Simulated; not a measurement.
# MnAlGe: further runs on the relaxed cell, part 3 of 3

The task, for MnAlGe: see whether it has a gap, which orbitals make up the states near it and how charge is shared, see how the gap depends on the functional and relax it again with other functionals.

DFT PBE, scalar-relativistic, plane waves, PAW. Steps at another level of theory say so in their titles or inputs.

### Step 5. Relaxing with LDA

Contents of input.yaml:

```yaml
crystal:
  lattice:
    - [3.8886598224, 0.0, 0.0]
    - [0.0, 3.8886598224, 0.0]
    - [0.0, 0.0, 5.9150168784]
  atoms:
    - { symbol: Mn, position: [0.0, 0.0, 0.0], spin: 2.14 }
    - { symbol: Mn, position: [0.5, 0.5, 0.0], spin: 2.14 }
    - { symbol: Al, position: [0.5, 0.0, 0.7057863758] }
    - { symbol: Al, position: [0.0, 0.5, 0.2942136242] }
    - { symbol: Ge, position: [0.5, 0.0, 0.2778542876] }
    - { symbol: Ge, position: [0.0, 0.5, 0.7221457124] }
basis:
  ecutwfc: 420
kpoints:
  mp_grid: { grid: [10, 10, 6] }
hamiltonian:
  xc: lda
scf:
  occupations: { method: gaussian, width: 0.1 }
output:
  forces: true
  stress: true
  eigenvalues: true
  populations: true
magnetization:
  spin_polarized: true
relax:
  adjacent_minimum: "off"
  f_tol: 0.005
  max_steps: 50
  cell: { stress_tol: 0.05 }
```

Launch:

```
$ dft run input.yaml --threads 1 --pin off --max-ram 2560MiB --backend cpu --events-out ev --progress --plain --runs-dir out
```

The log of the run:

```text
Warning: RAYON_NUM_THREADS=1 ignored (pool sized by the plan → 1); use --threads N
Engine: dft, x86_64-unknown-linux-gnu
Pseudopotentials: kind: paw
Pseudopotential: Mn, paw, valence charge 15, recommended cutoff 420 eV (normal), Mn.paw
Pseudopotential: Al, paw, valence charge 3, recommended cutoff 420 eV (normal), Al.paw
Pseudopotential: Ge, paw, valence charge 14, recommended cutoff 420 eV (normal), Ge.paw
Functional definition: SPW92
  exchange = slater_x
  correlation = pw_c
Crystal: 6 atoms, lattice volume = 89.445 Å³
Basis set: ecut = 420 eV, 1771 PW (Γ)
Bands: 41, of which v1, the nominal top of the filled ones, is band 32 counted from 1 (31 counted from 0)
Symmetry: 16 space group operations
Space group: P4/nmm (ITA 129), of the structure as read, at distance tolerance 4.5e-5 Å
Magnetic group: BNS 129.411 (UNI 1071), of the structure as read, at distance tolerance 4.5e-5 Å
k-points: 84 of 600
Non-local potential: Mn, projectors of the file, l = 0: 3, l = 1: 2, l = 2: 3, l = 3: 1
Non-local potential: Al, projectors of the file, l = 0: 2, l = 1: 2, l = 2: 1
Non-local potential: Ge, projectors of the file, l = 0: 2, l = 1: 2, l = 2: 3, l = 3: 1
PAW form: soft (Blöchl's): semilocal exchange-correlation on the pseudo side does not see the compensation charge
PAW frozen core: Mn, regenerated for the run's functional, and the local potential with it (the file was generated under x = pbe(κ = 0.804, μ = 0.2195149727645171), c = pbe(β = 0.06672455060314922))
PAW frozen core: Al, regenerated for the run's functional, and the local potential with it (the file was generated under x = pbe(κ = 0.804, μ = 0.2195149727645171), c = pbe(β = 0.06672455060314922))
PAW frozen core: Ge, regenerated for the run's functional, and the local potential with it (the file was generated under x = pbe(κ = 0.804, μ = 0.2195149727645171), c = pbe(β = 0.06672455060314922))
PAW one-centre angular grid: Mn, 590 points (default); XC on 64 Gauss nodes
PAW one-centre angular grid: Al, 110 points (default); XC on 64 Gauss nodes
PAW one-centre angular grid: Ge, 590 points (default); XC on 64 Gauss nodes
Initial density: superposition of atomic densities (chi_scale 0.1, normalization cell)
Starting moments: Σ|m| = 4.28 μB on 2 of 6 sites
Initial wavefunctions: pseudopotential atomic-orbital guess
Functional: x = slater, c = lda
SCF iter   1: F=—  HF=-17139.989025 eV  |F-HF|=—  |Δ(HF+E_count)|=         —  Δρ=3.30e-2 (↑3.30e-2 ↓2.67e-2)  dr2=2.94e0  dr2_m=1.70e-1  M=3.624 μB ∫|m|=4.133 μB  β_m=0.30  ethr=3.10e-3  ⟨swp⟩=6.5  Hψ=26039  notcnv=0  defer=1
Mixer restart at iter 1: flushing history
preconditioner: auto → Kerker (q_TF=auto, 2.580 Å⁻¹)  [metal: Δε(μ)=0.006 eV  Ē_g=15.037 eV  σ=0.100 eV  W_gap=0.03  n_scr=28 (ndim 8)  ℏωp=27.2 eV  f_vac=0.000  D(μ)=2.80/eV (n_scr^D=20)]
spin=Collinear: Kerker preconditioning applied to the charge; magnetization (m = ρ↑ − ρ↓) channel mixes plain (no charge-response kernel on spin).
SCF iter   2: F=—  HF=-17139.352327 eV  |F-HF|=—  |Δ(HF+E_count)|=   6.37e-1  Δρ=1.80e-2 (↑1.70e-2 ↓1.80e-2)  dr2=2.62e0  dr2_m=7.70e-2  M=3.618 μB ∫|m|=4.148 μB  β_m=0.40  ethr=3.10e-3  ⟨swp⟩=2.0  Hψ=10125  notcnv=0  defer=449
SCF iter   3: F=—  HF=-17140.157448 eV  |F-HF|=—  |Δ(HF+E_count)|=   8.05e-1  Δρ=1.65e-2 (↑1.40e-2 ↓1.65e-2)  dr2=2.71e0  dr2_m=3.25e-2  M=3.596 μB ∫|m|=4.099 μB  β_m=0.36  ethr=3.10e-3  ⟨swp⟩=2.0  Hψ=7823  notcnv=0  defer=454
SCF iter   4: F=—  HF=-17141.000816 eV  |F-HF|=—  |Δ(HF+E_count)|=   8.43e-1  Δρ=8.95e-3 (↑8.39e-3 ↓8.95e-3)  dr2=1.02e0  dr2_m=1.37e-2  M=3.535 μB ∫|m|=3.963 μB  β_m=0.64  ethr=3.10e-3  ⟨swp⟩=2.8  Hψ=9680  notcnv=0  defer=448
SCF iter   5: F=—  HF=-17140.571676 eV  |F-HF|=—  |Δ(HF+E_count)|=   4.29e-1  Δρ=1.05e-2 (↑1.05e-2 ↓9.68e-3)  dr2=3.65e-1  dr2_m=1.26e-3  M=3.505 μB ∫|m|=3.820 μB  β_m=0.82  ethr=1.59e-3  ⟨swp⟩=3.1  Hψ=11602  notcnv=0  defer=379
SCF iter   6: F=—  HF=-17140.839753 eV  |F-HF|=—  |Δ(HF+E_count)|=   2.68e-1  Δρ=5.53e-3 (↑4.58e-3 ↓5.53e-3)  dr2=9.99e-2  dr2_m=3.40e-4  M=3.562 μB ∫|m|=3.888 μB  β_m=0.84  ethr=5.71e-4  ⟨swp⟩=2.3  Hψ=10069  notcnv=0  defer=387
SCF iter   7: F=—  HF=-17140.860433 eV  |F-HF|=—  |Δ(HF+E_count)|=         —  Δρ=3.55e-3 (↑2.29e-3 ↓3.55e-3)  dr2=4.79e-3  dr2_m=6.72e-3  M=3.663 μB ∫|m|=4.010 μB  β_m=0.84  ethr=1.56e-4  ⟨swp⟩=3.1  Hψ=12544  notcnv=0  defer=385
Mixer restart at iter 7: flushing history
SCF iter   8: F=—  HF=-17140.861478 eV  |F-HF|=—  |Δ(HF+E_count)|=   1.04e-3  Δρ=2.23e-3 (↑2.23e-3 ↓1.04e-3)  dr2=1.28e-3  dr2_m=1.95e-3  M=3.688 μB ∫|m|=4.043 μB  β_m=0.92  ethr=7.49e-6  ⟨swp⟩=2.0  Hψ=12410  notcnv=0  defer=385
SCF iter   9: F=—  HF=-17140.861245 eV  |F-HF|=—  |Δ(HF+E_count)|=   2.33e-4  Δρ=1.20e-3 (↑1.20e-3 ↓8.55e-4)  dr2=3.77e-3  dr2_m=2.80e-5  M=3.678 μB ∫|m|=4.035 μB  β_m=0.78  ethr=2.00e-6  ⟨swp⟩=2.0  Hψ=13588  notcnv=0  defer=384
SCF iter  10: F=—  HF=-17140.860362 eV  |F-HF|=—  |Δ(HF+E_count)|=   8.83e-4  Δρ=2.01e-4 (↑2.01e-4 ↓1.72e-4)  dr2=8.61e-5  dr2_m=5.36e-7  M=3.687 μB ∫|m|=4.048 μB  β_m=0.67  ethr=2.00e-6  ⟨swp⟩=2.0  Hψ=12734  notcnv=0  defer=381
SCF iter  11: F=—  HF=-17140.860367 eV  |F-HF|=—  |Δ(HF+E_count)|=   4.95e-6  Δρ=1.45e-4 (↑5.89e-5 ↓1.45e-4)  dr2=1.45e-5  dr2_m=6.43e-6  M=3.685 μB ∫|m|=4.045 μB  β_m=0.83  ethr=1.34e-7  ⟨swp⟩=2.0  Hψ=11057  notcnv=0  defer=379
SCF iter  12: F=—  HF=-17140.860388 eV  |F-HF|=—  |Δ(HF+E_count)|=   2.09e-5  Δρ=3.78e-5 (↑3.14e-5 ↓3.78e-5)  dr2=4.83e-6  dr2_m=1.71e-8  M=3.682 μB ∫|m|=4.042 μB  β_m=0.92  ethr=2.27e-8  ⟨swp⟩=3.0  Hψ=11797  notcnv=0  defer=379
SCF iter  13: F=—  HF=-17140.860387 eV  |F-HF|=—  |Δ(HF+E_count)|=   8.06e-8  Δρ=1.17e-5 (↑1.17e-5 ↓1.11e-5)  dr2=4.82e-7  dr2_m=2.65e-10  M=3.682 μB ∫|m|=4.042 μB  β_m=0.96  ethr=7.55e-9  ⟨swp⟩=2.0  Hψ=8452  notcnv=0  defer=379
SCF iter  14: F=—  HF=-17140.860387 eV  |F-HF|=—  |Δ(HF+E_count)|=   6.97e-8  Δρ=3.72e-6 (↑3.46e-6 ↓3.72e-6)  dr2=7.07e-8  dr2_m=6.45e-11  M=3.682 μB ∫|m|=4.042 μB  β_m=0.98  ethr=7.53e-10  ⟨swp⟩=2.0  Hψ=8822  notcnv=0  defer=379
SCF iter  15: F=-17140.860387 eV  HF=-17140.860387 eV  |F-HF|=4.67e-8  |Δ(HF+E_count)|=   2.43e-9  Δρ=3.40e-6 (↑3.40e-6 ↓3.01e-6)  dr2=5.05e-8  dr2_m=5.85e-11  M=3.682 μB ∫|m|=4.042 μB  ethr=1.10e-10  ⟨swp⟩=8.4  Hψ=26152  notcnv=0
SCF 1 converged in 15 iterations: F = -17140.860387 eV  dr2 = 5.05e-8
relax step   1: F+E_penalty+E_count = -17140.86038738 eV  Δ(F+E_penalty+E_count) = +0.000e0 eV  max|allowed force component| = 5.303e-1 eV/Å  Δτ_max = 0.0000 Å  P = -8.626 GPa  Ω = 89.445 Å³  (15 SCF iters, dr2 threshold 1.00e-7 eV, accepted)
[... 19 lines left out ...]
relax step   2: F+E_penalty+E_count = -17141.04153217 eV  Δ(F+E_penalty+E_count) = -1.811e-1 eV  max|allowed force component| = 3.537e-1 eV/Å  Δτ_max = 0.0115 Å  P = -1.287 GPa  Ω = 84.311 Å³  energy of the carried Pulay correction = +1.721e-3 eV  (10 SCF iters, dr2 threshold 6.00e-7 eV, accepted)
[... 15 lines left out ...]
relax step   3: F+E_penalty+E_count = -17141.06139859 eV  Δ(F+E_penalty+E_count) = -1.987e-2 eV  max|allowed force component| = 3.675e-3 eV/Å  Δτ_max = 0.0297 Å  P = +0.548 GPa  Ω = 83.524 Å³  energy of the carried Pulay correction = +1.994e-3 eV  (9 SCF iters, dr2 threshold 6.00e-7 eV, accepted)
[... 14 lines left out ...]
relax step   4: F+E_penalty+E_count = -17141.06188457 eV  Δ(F+E_penalty+E_count) = -4.860e-4 eV  max|allowed force component| = 4.287e-3 eV/Å  Δτ_max = 0.0009 Å  P = +0.085 GPa  Ω = 83.788 Å³  energy of the carried Pulay correction = +1.901e-3 eV  (8 SCF iters, dr2 threshold 6.00e-7 eV, accepted)
[... 14 lines left out ...]
relax step   5: F+E_penalty+E_count = -17141.06188829 eV  Δ(F+E_penalty+E_count) = -3.718e-6 eV  max|allowed force component| = 1.409e-3 eV/Å  Δτ_max = 0.0006 Å  P = -0.002 GPa  Ω = 83.842 Å³  energy of the carried Pulay correction = +1.883e-3 eV  (9 SCF iters, dr2 threshold 2.49e-8 eV, accepted)
[... 16 lines left out ...]
relax step   6: F+E_penalty+E_count = -17141.06045435 eV  Δ(F+E_penalty+E_count) = +1.434e-3 eV  max|allowed force component| = 1.700e-3 eV/Å  Δτ_max = 0.0000 Å  P = -0.022 GPa  Ω = 83.842 Å³  stress off target by 2.70e-2 GPa  SCF on the basis re-selected at this cell (its energy is not comparable with the rows above)  (11 SCF iters)
basis re-selected at this cell: Δ(F+E_penalty+E_count) = +1.434e-3 eV, ΔP = -0.019 GPa vs the last step (what re-selecting the basis moved, of the pressure what is left beyond the Pulay correction that the steps carried, after the strain that the cell walked since its last selection, with what the two solves' SCF thresholds leave and, on support functions, any second-order correction that the steps lacked; it is no measure of the basis error at this ecutwfc). This SCF's stress stands 2.70e-2 GPa from its target on what of the cell is left free (relax.cell.stress_tol is 5.00e-2 GPa) and its largest allowed force component is 1.70e-3 eV/Å (relax.f_tol is 5.00e-3 eV/Å): within both
SCF converged after 11 iterations
Magnetization: 3.1791 μB (33.5896 up, 30.4104 down)
Absolute magnetization: 3.4384 μB (∫|ρ↑−ρ↓|, with the PAW one-centre terms)
Spin contamination: 0.0681 ħ² per cell (⟨S²⟩ above its minimum at these occupations)
Per-site moments (μB) at R_I (Å): [(1.536346829044519, 1.0157321088318236), (1.5363468290445186, 1.0157321088318236), (-0.004901449683271681, 1.033912516956363), (-0.004901449683271893, 1.033912516956363), (-0.02902218517433403, 1.0157321088318236), (-0.02902218517433393, 1.0157321088318236)]
Free energy (F): -17141.060454 eV
Harris-Foulkes:  -17141.060454 eV  (|F-HF|=0.00e0)
Internal energy: -17141.035356 eV  (E = F + TS)
E sigma→0 (E₀):  -17141.047905 eV
Entropy (-TS):   -0.025099 eV (-4.183 meV/atom)
Fermi energy:    13.210843 eV
--- Per-component energies (eV) ---
  E_band       = -637.340204
  E_kinetic    = 900.221591
  E_local      = -10023.921653  (includes V_loc(G=0)·N_el)
  E_nonlocal   = 1357.587932
  E_hartree    = 4432.178252
  E_xc         = -463.480882
  E_vxc        = -490.676800  (∫ρ·V_xc dr)
  E_paw        = -7256.895807  (= ΣΔE_a)
  E_vpaw       = -1244.908568  (= ΣTr[D̂ρ^β])
  E_aug_tail   = 0.000663  (compensation charges beyond the density's cutoff)
  E_ewald      = -6091.421445
  E_core_change = 4.695992  (= ΣΔE_core)
  E_smearing   = -0.025099  (= −TS)
  E_closure    = -0.000000  (closes the sum)
  Σ components = -17141.060454   (vs F -17141.060454, Δ=0.00e0)
--- Forces (eV/Å), atoms counted from 1 ---
  atom   1  Mn     0.00000000     0.00000000     0.00000000
  atom   2  Mn     0.00000000     0.00000000     0.00000000
  atom   3  Al     0.00000000     0.00000000     0.00169958
  atom   4  Al     0.00000000     0.00000000    -0.00169958
  atom   5  Ge     0.00000000     0.00000000    -0.00108802
  atom   6  Ge     0.00000000     0.00000000     0.00108802
  max |Σ_I F_I| component: 0.00e0 eV/Å
--- Stress (GPa, compression-positive) ---
       -0.018834       0.000000       0.000000
        0.000000      -0.018834       0.000000
        0.000000       0.000000      -0.026986
  P = ⅓ Tr σ = -0.0216 GPa (-0.216 kbar)
--- Band table (eV; the first three rows and the last of 168) ---
  k-point 0 ↑: bands = ["-65.8500", "-65.8127", "-35.0987", "-35.0987", "-34.9378", "-34.9378", "-34.9361", "-34.8956", "-11.3051", "-11.2971", "-11.2961", "-11.2906", "-11.2620", "-11.2620", "-11.2549", "-11.2549", "-11.2540", "-11.2473", "0.6970", "3.7390", "6.5197", "7.8562", "9.3719", "9.3719", "10.2801", "10.5105", "10.5105", "11.5821", "11.6135", "11.8577", "12.1250", "12.1250", "12.8345", "13.9225", "14.4611", "16.4661", "16.4661", "16.7150", "17.4893", "17.5893", "17.5893"]
[... 3 lines left out ...]
--- Relaxed structure (5 steps of the walk, 5 accepted, 1 SCFs on fresh bases) ---
  F+E_penalty+E_count = -17141.06045435 eV   max|allowed force component| = 1.700e-3 eV/Å   (the final SCF, on the basis selected at the relaxed cell)
  cell:  # Å, volume = 83.8422 Å³
    - [3.827764329744778, 5.651914513105021e-34, 0.0]
    - [5.651914513105021e-34, 3.827764329744778, 0.0]
    - [0.0, 0.0, 5.7223236228395455]
  atoms:
    - { symbol: Mn, position: [7.996519447299096e-36, -1.2897612011772732e-37, -4.887907934553085e-20] }
    - { symbol: Mn, position: [0.5, 0.5, -4.887907934553085e-20] }
    - { symbol: Al, position: [0.5, -5.159044804709168e-37, 0.7087625747275418] }
    - { symbol: Al, position: [1.8056656816481875e-36, 0.5, 0.2912374252724582] }
    - { symbol: Ge, position: [0.5, 2.579522402354584e-37, 0.2707491466584176] }
    - { symbol: Ge, position: [-1.0576041849653645e-35, 0.5, 0.7292508533415824] }
--- Löwdin populations: 6 sites ---
  site symbol       q [e]    m [muB]
     0     Mn     14.6285     1.6515
     1     Mn     14.6285     1.6515
     2     Al      2.9125    -0.0128
     3     Al      2.9125    -0.0128
     4     Ge     14.2778    -0.0579
     5     Ge     14.2778    -0.0579
  spilling = 0.005665 (of n_electrons = 64.000000)
```

It took 11 min on 1 thread of Intel Xeon at 2.50GHz (Skylake/Cascade Lake), shared host; peak memory 0.72 GiB.

Step by step:

```
step  E - E(step 1) (eV/cell)  largest force component (eV/Å)  pressure (GPa)  volume (Å³)
   1                   0.0000                          0.5303           -8.63        89.44
   2                  -0.1811                          0.3537           -1.29        84.31
   3                  -0.2010                          0.0037            0.55        83.52
   4                  -0.2015                          0.0043            0.09        83.79
   5                  -0.2015                          0.0014            0.00        83.84
   6                  -0.2001                          0.0017           -0.02        83.84
```

Step 1 is the start. Step 6 repeats the geometry before it on a plane-wave basis chosen anew for that cell, so its energy need not be comparable with the rows above.

|  | before | after | change |
| --- | --- | --- | --- |
| a (Å) | 3.889 | 3.828 | -1.6 % |
| b (Å) | 3.889 | 3.828 | -1.6 % |
| c (Å) | 5.915 | 5.722 | -3.3 % |
| volume (Å³/atom) | 14.91 | 13.97 | -6.3 % |
| shortest distance (Å) | 2.531 | 2.462 | -2.7 % |
| space group (0.01 Å) | P4/nmm | P4/nmm | same |

Forces and stress were held to the start's 16 operations: a distortion of lower symmetry was not tested.

Site by site:

```tsv
atom	moment in the atom's sphere (μB)	Löwdin electrons
Mn1	1.54	14.63
Mn2	1.54	14.63
Al3	0.00	2.91
Al4	0.00	2.91
Ge5	-0.03	14.28
Ge6	-0.03	14.28
```

The Löwdin counts miss 0.36 of the 64 electrons, which the atomic orbitals do not span, so they are no charges.

### Step 6. Relaxed cells side by side

Lengths are those of the vectors of the cell that was run.

```tsv
functional	a (Å)	b (Å)	c (Å)	volume (Å³/atom)	against the listed cell	gap on the mesh (eV)
PBE	3.889	3.889	5.915	14.91	-1.6 %	0.00
LDA	3.828	3.828	5.722	13.97	-7.8 %	0.00
```

### Step 7. Summary of results

This closing draws on all 3 parts.

```
                          quantity                           value
                               gap                    none (metal)
         states at the Fermi level            2.48 per eV per cell
                     Bader charges  Mn -0.19, Al +1.40, Ge -1.21 e
                      gap (PBEsol)                    none (metal)
states at the Fermi level (PBEsol)            2.80 per eV per cell
            Bader charges (PBEsol)  Mn -0.23, Al +1.40, Ge -1.17 e
```

**Reading.** Bands cross the Fermi level: a metal at this level of theory. Of the projected weight within 0.25 eV of the Fermi level, the largest part is Mn 3d (75 %). Bader charges reach 1.4 e, so charge transfer in this metal is strong. All levels find a metal. At this fixed cell PBEsol gives -4.5 GPa, so it would relax to a smaller volume. The volumes rise in the order LDA, PBE, over 6.7 %. PBE comes nearest to the reported cell (-1.6 %), which holds thermal expansion that these runs lack. Against the measured lattice constant a of MnAlGe, 3.914 Å (a printed reference work, monograph), the calculated 3.828 Å is off by -2.2 %. That is the cell relaxed with LDA. A measured lattice constant c of MnAlGe is 5.933 Å (a printed reference work, monograph); the calculated 5.722 Å misses it by -3.6 %. The calculation is for a static lattice.
